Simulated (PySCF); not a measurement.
# One shape, several levels: IBr (iodine monobromide)

Aim: a comparison of 6 runs (HF/3-21G, B3LYP/def2-TZVP, CAM-B3LYP/def2-TZVP, M06-2X/def2-TZVP, SCS-MP2/def2-TZVP, CCSD(T)/def2-TZVP) of IBr (iodine monobromide). The job is set up through a Python script.

The results are computed with PySCF 2.14.0.

9 further runs of the same task are left out: 2 that didn't finish, 7 set aside as unsound or not needed.

**Experimental background.**

Iodine monobromide is a heteronuclear diatomic interhalogen; the values below refer to the gas-phase molecule.

The equilibrium I–Br distance from microwave spectroscopy is 2.4691 Å [7]. A compiled bond length of 2.485 Å [8] is an older value and is too long for the equilibrium distance.

Compiled values for the dissociation of IBr into iodine and bromine atoms are 41.9 kcal/mol [4] and 1.82 eV [6], which are equal within rounding. The first is listed for 298 K but matches the dissociation energy at 0 K; the bond enthalpy at 298 K is higher by roughly 0.6 kcal/mol. An experimental bond energy of 42.8 kcal/mol is also tabulated [5], 0.9 kcal/mol above the first.

The compiled standard enthalpy of formation of the gas is 9.76 kcal/mol [1], or 40.8 kJ/mol at 298.15 K [3], the same value in different units. At 0 K it is 11.91 ± 0.02 kcal/mol [2]. The two temperatures imply different reference states, since bromine is conventionally liquid at 298 K but solid at 0 K, so the values are not interchangeable.

X-ray absorption was recorded through the ion yield from an effusive jet of IBr, using synchrotron radiation. The pre-edge resonance at the Br K-edge, a transition from Br 1s to the 4pσ* orbital, lies at about 13474 eV, roughly 1 eV higher than in Br₂ and 2 eV lower than in CF₃Br [9]. The I K-edge has its inflection point at about 33165 eV, on an energy scale calibrated at the Xe K-edge; it is broadened by a lifetime width of about 10 eV and by pre-edge resonances [9]. Neither energy is a direct measure of a 1s ionization energy.

Sources

[1] a printed reference work, on standard formation enthalpies of inorganic substances
[2] a printed reference work, on enthalpies of formation of small gas molecules
[3] a printed reference work, on standard thermodynamic properties of inorganic substances
[4] a printed reference work, on bond dissociation energies of gaseous molecules
[5] a printed reference work, on polar covalence and bond energies of gaseous halides
[6] a printed reference work, on electron affinities and diatomic molecule dissociation energies
[7] a printed reference work, on gas-phase molecular structures of inorganic compounds
[8] a printed reference work, on equilibrium geometries of small main-group molecules
[9] "X-ray induced electron and ion fragmentation dynamics in IBr" (2023, arXiv:2302.02495)

The runs below aren't set against these values.

### 1 The molecule

The species is IBr (2 atoms), meant as a singlet with charge 0. SMILES: `BrI`. The Br1–I2 distance was set to 5.420 Å, away from the relaxed value.

### 2 The energy at HF/3-21G (run 1)

calc.py

```python
from pyscf import gto, scf

mol = gto.M(
    atom='''
Br     0.000000     0.000000    -2.959340
I      0.000000     0.000000     2.460860
''',
    verbose=3,
    spin=0,
    charge=0,
    basis='3-21g',
    max_memory=1860,
)

mf = scf.RHF(mol)
mf.conv_tol = 1e-10
mf.kernel()
if not mf.converged:
    mf = mf.newton().run(mf.mo_coeff, mf.mo_occ)

etot = mf.e_tot
print(f'total energy: {etot:.8f} hartree')
```

Run with:

```bash
OMP_NUM_THREADS=1 python calc.py
```

The program printed:

```text
converged SCF energy = -9447.17631819645
total energy: -9447.17631820 hartree
```

Wall time 1 s (1 thread of Arm Neoverse V1, shared host); peak memory 0.12 GiB.

### 3 A single-point energy at B3LYP/def2-TZVP (core potential) (run 2)

mol.xyz

```xyz
2
BrI
Br     0.000000     0.000000    -2.959340
I      0.000000     0.000000     2.460860
```

job.py

```python
from pyscf import gto, dft

molecule = gto.M(
    atom='mol.xyz',
    ecp={'I': 'def2-svp'},
    basis='def2-tzvp',
    max_memory=1860,
    verbose=3,
)

mf = dft.RKS(molecule, xc='b3lyp')
mf.conv_tol = 1e-10
mf.grids.level = 5
mf.kernel()
if not mf.converged:
    mf = mf.newton().run(mf.mo_coeff, mf.mo_occ)

etot = mf.e_tot
print('E = %.10f Eh' % etot)
```

Run with:

```bash
OMP_NUM_THREADS=1 python job.py
```

The program printed:

```text
SCF not converged.
SCF energy = -2871.64748583276
converged SCF energy = -2871.86678739959
E = -2871.8667873996 Eh
```

Run time: 1.9 min. Hardware: 1 thread of Arm Neoverse V1, shared host; peak memory 0.5 GiB.

Runs 3 to 4 aren't shown in full; the table further down has their settings and results.

### 4 The energy at SCS-MP2/def2-TZVP (core potential) (run 5)

start.xyz

```xyz
2

Br     0.000000     0.000000    -2.959340
I      0.000000     0.000000     2.460860
```

input.py

```python
from pyscf import gto, mp

mol = gto.M(
    atom='start.xyz',
    verbose=3,
    basis='def2-tzvp',
    ecp={'I': 'def2-svp'},
    max_memory=1860,
)

calc0 = mol.RHF()
calc0.conv_tol = 1e-10
calc0.kernel()
if not calc0.converged:
    calc0 = calc0.newton().run(calc0.mo_coeff, calc0.mo_occ)

pt = mp.MP2(calc0, frozen=13).run()
e_final = calc0.e_tot + 1.2 * pt.e_corr_os + pt.e_corr_ss / 3
print('E = %.10f Eh' % e_final)
```

Run with:

```bash
OMP_NUM_THREADS=1 python input.py
```

The program printed:

```text
converged SCF energy = -2868.88377373005
E(RMP2) = -2869.77523014504  E_corr = -0.891456414993573
E(SCS-RMP2) = -2869.72560982102  E_corr = -0.841836090970129
E = -2869.7256098210 Eh
```

Run time: 5.4 s. Hardware: 1 thread of Arm Neoverse V1, shared host; peak memory 0.26 GiB.

### 5 The energy at CCSD(T)/def2-TZVP (core potential) (run 6)

input.py

```python
from pyscf import gto, scf, cc

mol = gto.Mole()
mol.atom = '''
Br     0.000000     0.000000    -2.959340
I      0.000000     0.000000     2.460860
'''
mol.max_memory = 1860
mol.ecp = {'I': 'def2-svp'}
mol.verbose = 3
mol.basis = 'def2-tzvp'
mol.build()

myscf = scf.RHF(mol)
myscf.conv_tol = 1e-10
myscf.kernel()
if not myscf.converged:
    myscf = myscf.newton().run(myscf.mo_coeff, myscf.mo_occ)

mycc = cc.CCSD(myscf, frozen=13)
mycc.kernel()
e_t = mycc.ccsd_t()
e_final = mycc.e_tot + e_t
print('E = %.10f Eh' % e_final)
```

Run with:

```bash
OMP_NUM_THREADS=1 python input.py
```

The program printed:

```text
converged SCF energy = -2868.88377373005
E(CCSD) = -2869.713362880187  E_corr = -0.8295891501394692
CCSD(T) correction = -0.0777773068410364
E = -2869.7911401870 Eh
```

It took 89 s on 1 thread of Arm Neoverse V1, shared host; peak memory 0.61 GiB.

### 6 The series

```csv
run,level,core potential,integration grid,energy (Eh),dipole moment (D) of the reference,HOMO energy (eV),LUMO energy (eV),wall time
1,HF/3-21G,–,–,-9447.176318,1.80,-8.17,-5.57,1 s
2,B3LYP/def2-TZVP (core potential),def2-svp,5,-2871.866787,1.93,-8.16,-7.65,1.9 min
3,CAM-B3LYP/def2-TZVP (core potential),def2-svp,5,-2871.836724,2.33,-8.78,-7.08,2.1 min
4,M06-2X/def2-TZVP (core potential),def2-svp,5,-2871.661440,2.70,-8.62,-7.20,38 s
5,SCS-MP2/def2-TZVP (core potential),def2-svp,–,-2869.725610,3.46,-8.54,-5.92,5.4 s
6,CCSD(T)/def2-TZVP (core potential),def2-svp,–,-2869.791140,3.46,-8.54,-5.92,89 s
```

### 7 Outcome

| quantity | value |
| --- | --- |
| run 6: total energy | -2869.79114 Eh |
| run 6: dipole moment (Hartree–Fock density) | 3.46 D |
| run 6: HOMO energy (Hartree–Fock orbitals) | -8.54 eV |
| run 6: LUMO energy (Hartree–Fock orbitals) | -5.92 eV |
| run 6: HOMO–LUMO gap (Hartree–Fock orbitals) | 2.62 eV |
| run 6: correlation energy (13 core orbitals frozen) | -907.4 mEh |
| run 6: (T) correction | -77.78 mEh |
| run 6: T1 diagnostic | 0.025 |

In words: Over runs 1, 2, 3, 4 the dipole moment (its size) runs from 1.80 D (HF/3-21G) to 2.70 D (M06-2X/def2-TZVP). The two ends differ in method and basis and core potential. Over runs 1, 2, 3, 4 the HOMO–LUMO gap runs from 0.51 eV (B3LYP/def2-TZVP) to 2.61 eV (HF/3-21G). Totals of different functionals can't be ranked against each other. Some runs of one species differ in core potentials or relativity; totals across that change don't compare. In runs 1, 2, 3, 4, 5, 6 a closed-shell determinant meets a far-stretched bond, which it describes badly. In run 1 relativity is left out where basis or elements ask for it. All runs together took 6.2 min, the longest 2.1 min.
